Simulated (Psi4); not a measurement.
# HBr (hydrogen bromide) at FCI/LANL2DZ (density fitting, core potential, Cartesian functions, opdm yes)

Aim: the energy change on altering one bond length of HBr (hydrogen bromide) at FCI/LANL2DZ (density fitting, core potential, Cartesian functions, opdm yes), from 2 runs. 

The calculation is run with Psi4 1.11.

1 further run of the same task is left out (set aside as unsound or not needed).

**Experimental background.**

Compiled equilibrium bond lengths of gaseous HBr are 0.1414 nm from spectroscopy [12] and 1.4145 Å from microwave spectroscopy [14]; a bond length of 1.41 Å is also tabulated [13]. Rotational constants were obtained from infrared line positions of the gas in an absorption cell, with a grating spectrometer that fully separated the lines of the two bromine isotopes [8]. For H⁷⁹Br, B₀ is 8.3516 ± 0.0001 cm⁻¹ and B₁ is 8.1190 ± 0.0001 cm⁻¹; for H⁸¹Br they are 8.3490 ± 0.0002 and 8.1165 ± 0.0002 cm⁻¹ [8]. The derived equilibrium constant of H⁷⁹Br, Bₑ = 8.4678 ± 0.0001 cm⁻¹ [8], is the one that corresponds to a calculated minimum-energy geometry. A compiled B of 8.46 cm⁻¹ [7] lies close to this equilibrium constant and well above B₀. The same infrared study places the fundamental of H⁷⁹Br at 2558.939 ± 0.001 cm⁻¹, and the first overtone at 5027.378 cm⁻¹ for H⁷⁹Br and 5026.636 cm⁻¹ for H⁸¹Br [8]. It also quotes a third overtone of H⁷⁹Br at 9694.495 cm⁻¹ from earlier photographic work [8]. Anharmonic analysis of the band centres gives a harmonic frequency ωₑ of 2649.855 cm⁻¹ for H⁷⁹Br [8]. Anharmonicity thus lowers the fundamental by about 91 cm⁻¹, and a harmonic calculation belongs beside ωₑ. Of the compiled stretching frequencies, 2558 cm⁻¹ for the vapour [18] matches the fundamental and 2650 cm⁻¹ [12] the harmonic value.

The compiled dissociation energies are 87.5 kcal/mol at 298 K [1], 87 kcal/mol [3] and 362 kJ/mol [2], which agree to within about 4 kJ/mol. A static well depth computed without spin-orbit coupling lies higher than the dissociation energy at absolute zero for two reasons: the zero-point energy of the molecule takes away about 16 kJ/mol, and the spin-orbit stabilisation of the free bromine atom about 15 kJ/mol more. At 298 K, thermal enthalpy restores about 4 kJ/mol. The enthalpy of formation of the gas from the elements is compiled as −36.2 kJ/mol [4, 5] and as −8.66 kcal/mol [6], the same value in different units; at 298 K the reference state of bromine is the liquid, so a calculation that starts from gaseous Br₂ must also include its vaporisation. The permanent dipole moment is compiled as 2.74 × 10⁻³⁰ C m [9], 0.82 D [10] and 0.827 D [11], which agree to about one per cent. Mean polarisability volumes are 3.49 Å³ from molar refraction [16], 3.58 × 10⁻²⁴ cm³ in an older compilation [15] and 3.61 × 10⁻²⁴ cm³ [17]; 1 Å³ equals 10⁻²⁴ cm³, so these values span 0.12 Å³. For the deuterated molecule DBr, the magnitude of the ⁷⁹Br nuclear quadrupole coupling is compiled as 533 MHz [19]. Comparison with a computed electric field gradient also requires the quadrupole moment of the ⁷⁹Br nucleus.

Sources

[1] a printed reference work, on bond dissociation energies of gaseous molecules
[2] a printed reference work, on chemical bonds, bond energies and intermolecular forces
[3] a printed reference work, on electronegativity, bond polarity and oxidation numbers
[4] a printed reference work, on thermochemical and physical properties of inorganic compounds
[5] a printed reference work, on standard thermodynamic data of elements and compounds
[6] a printed reference work, on heats and free energies of formation of compounds
[7] a printed reference work, on rotational energy levels and spectroscopy of linear molecules
[8] "Infrared Spectrum of Hydrobromic Aid" (1960, doi:10.6028/jres.064A.039)
[9] a printed reference work, on preparation and properties of halogens and hydrogen halides
[10] a printed reference work, on bond lengths and dipole moments of small molecules
[11] a printed reference work, on permittivity and dipole moments of gases
[12] a printed reference work, on molecular spectroscopy data for small molecules
[13] a printed reference work, on bond energies and bond lengths of simple molecules
[14] a printed reference work, on bond lengths and angles of gas-phase inorganic molecules
[15] a printed reference work, on heats of formation and intermolecular forces of molecules
[16] a printed reference work, on dipole moments and polarizabilities of small molecules
[17] a printed reference work, on molecular dipole moments, polarizabilities and electron affinities
[18] a printed reference work, on XH stretching frequencies of simple hydrides
[19] a printed reference work, on nuclear quadrupole coupling in diatomic halides

This is context; the session makes no direct comparison.

## (1) The structure to begin with

The species is HBr (2 atoms), meant as a singlet with charge 0. SMILES: `Br`. Geometry: relaxed at GFN2-xTB.

Bond lengths: Br1–H2 1.401 Å.

## (2) The charge distribution at FCI/LANL2DZ (density fitting, core potential, Cartesian functions, opdm yes)

The input, brh.xyz:

```xyz
2
BrH
Br    -0.594900     0.214950    -0.300840
H      0.594900    -0.214950     0.300840
```

The input, run.py:

```python
import psi4

psi4.set_memory(1600000000)
psi4.set_num_threads(1)
psi4.core.set_output_file('psi4.out', False)

with open('brh.xyz') as f:
    atoms = ''.join(f.readlines()[2:])
molecule = psi4.geometry('0 1\n' + atoms + '')

psi4.set_options({
    'basis': 'LANL2DZ',
    'scf_type': 'df',
    'num_frozen_docc': 0,
    'opdm': True,
})

e_tot, wfn = psi4.energy("fci", return_wfn=True)
psi4.oeprop(wfn, "MULTIPOLE(3)", "LOWDIN_CHARGES", "DIPOLE", title="FCI")
print(f'total energy {e_tot:.8f} hartree = {e_tot * 27.211386:.5f} eV')
for k, v in sorted(psi4.core.scalar_variables().items()):
    print(f'{k:45s} {v:18.10f}')
```

Run with:

```sh
$ python run.py
```

psi4.out, shortened:

```text
[...]
    !!!  WARNING: ECP capability is in beta. Please check occupations closely.  !!!
[...]
  Running in c2v symmetry.
[...]
  Nuclear repulsion =    2.644229293303224
[...]
  Multiplicity = 1
[...]
  Nalpha       = 4
  Nbeta        = 4
[...]
    Number of basis functions: 10
[...]
   @DF-RHF iter   1:   -13.47855375302186   -1.31216e+00   2.24380e-02 ADIIS/DIIS
[...]
   @DF-RHF iter   8:   -13.49702346066650   -4.61853e-14   2.72895e-09 DIIS
[...]
    Orbital Energies [Eh]
    ---------------------
    Doubly Occupied:
       1A1    -1.030429     2A1    -0.575735     1B2    -0.430703
       1B1    -0.430703
[...]
  @DF-RHF Final Energy:   -13.49702346066650
[...]
   ==> Energetics <==
    SCF energy =          -13.497023460666496
    Total CI energy =     -13.537715889657672
[...]
 Multipole Moments:
 ------------------------------------------------------------------------------------
     Multipole            Electronic (a.u.)      Nuclear  (a.u.)        Total (a.u.)
 ------------------------------------------------------------------------------------
 L = 1.  Multiply by 2.5417464519 to convert [e a0] to [Debye]
 Dipole X            :          0.0000000            0.0000000            0.0000000
 Dipole Y            :          0.0000000            0.0000000            0.0000000
 Dipole Z            :         -1.8646104            2.3802288            0.5156184
 Magnitude           :                                                    0.5156184
[...]
```

On the terminal:

```text
total energy -13.53771589 hartree = -368.38001 eV
CI CORRELATION ENERGY                              -0.0406924290
CI ROOT 0 CORRELATION ENERGY                       -0.0406924290
CI ROOT 0 TOTAL ENERGY                            -13.5377158897
CI TOTAL ENERGY                                   -13.5377158897
CURRENT CORRELATION ENERGY                         -0.0406924290
CURRENT ENERGY                                    -13.5377158897
CURRENT REFERENCE ENERGY                          -13.4970234607
DD SOLVATION ENERGY                                 0.0000000000
DETCI AVG DVEC NORM                                 0.0000305879
FCI CORRELATION ENERGY                             -0.0406924290
FCI TOTAL ENERGY                                  -13.5377158897
HF KINETIC ENERGY                                   4.8319263095
HF POTENTIAL ENERGY                               -18.3289497702
HF TOTAL ENERGY                                   -13.4970234607
HF VIRIAL RATIO                                     3.7933007658
MCSCF TOTAL ENERGY                                -13.5377158897
NUCLEAR REPULSION ENERGY                            2.6442292933
ONE-ELECTRON ENERGY                               -27.3473626045
PCM POLARIZATION ENERGY                             0.0000000000
PE ENERGY                                           0.0000000000
SCF ITERATION ENERGY                              -13.4970234607
SCF ITERATIONS                                      8.0000000000
SCF TOTAL ENERGY                                  -13.4970234607
TWO-ELECTRON ENERGY                                11.2061098505
```

It took 1.7 s on 1 thread of Intel Xeon 6975P-C (Granite Rapids), shared host; peak memory 0.21 GiB.

Atomic charges (e):

```
atom  Löwdin
 Br1  -0.057
  H2  +0.057
```

## (3) The distorted shape, same level

The input, input.in:

```
memory 1600 mb

molecule {
  0 1
  Br    -1.784739     0.644864    -0.902540
  H      0.594900    -0.214950     0.300840
  units angstrom
}

set {
  basis LANL2DZ
  reference rhf
  scf_type df
  num_frozen_docc 0
  opdm true
}

energy_value, wavefunction = energy('fci', return_wfn=True)
oeprop(wavefunction, 'MULTIPOLE(3)', 'LOWDIN_CHARGES', 'DIPOLE')
```

Run with:

```sh
$ psi4 input.in input.out -n 1
```

input.out, shortened:

```text
[...]
    !!!  WARNING: ECP capability is in beta. Please check occupations closely.  !!!
[...]
  Running in c2v symmetry.
[...]
  Nuclear repulsion =    1.322092935421133
[...]
  Multiplicity = 1
[...]
  Nalpha       = 4
  Nbeta        = 4
[...]
    Number of basis functions: 10
[...]
   @DF-RHF iter   1:   -13.20255666356000   -1.27462e+00   3.71500e-02 ADIIS/DIIS
[...]
   @DF-RHF iter   9:   -13.32400373650979   -1.77636e-14   3.27017e-09 DIIS
[...]
    Orbital Energies [Eh]
    ---------------------
    Doubly Occupied:
       1A1    -0.952380     1B2    -0.413394     1B1    -0.413394
       2A1    -0.391089
[...]
  @DF-RHF Final Energy:   -13.32400373650979
[...]
   ==> Energetics <==
    SCF energy =          -13.324003736509793
    Total CI energy =     -13.441964994223085
[...]
 Multipole Moments:
 ------------------------------------------------------------------------------------
     Multipole            Electronic (a.u.)      Nuclear  (a.u.)        Total (a.u.)
 ------------------------------------------------------------------------------------
 L = 1.  Multiply by 2.5417464519 to convert [e a0] to [Debye]
 Dipole X            :          0.0000000           -0.0000000           -0.0000000
 Dipole Y            :          0.0000000           -0.0000000           -0.0000000
 Dipole Z            :         -4.6314716            4.7605358            0.1290642
 Magnitude           :                                                    0.1290642
[...]
```

Run time: 1.8 s. Hardware: 1 thread of Intel Xeon 6975P-C (Granite Rapids), shared host; peak memory 0.21 GiB.

Atomic charges (e):

```
atom  Löwdin
 Br1  -0.032
  H2  +0.032
```

## (4) What came out

At FCI/LANL2DZ (density fitting, core potential, Cartesian functions, opdm yes):

```
                                                          quantity         value
                                         first shape: total energy  -13.53772 Eh
                   first shape: dipole moment (correlated density)        1.31 D
                                   first shape: correlation energy     -40.7 mEh
                                     distorted shape: total energy  -13.44196 Eh
                               distorted shape: correlation energy    -118.0 mEh
energy change with the Br1–H2 bond stretched from 1.401 to 2.802 Å      2.606 eV
```

**Reading.** With the Br1–H2 bond stretched from 1.401 to 2.802 Å the energy rises by 2.61 eV (60 kcal/mol). The first shape isn't relaxed at this level, so the change isn't measured from a minimum.
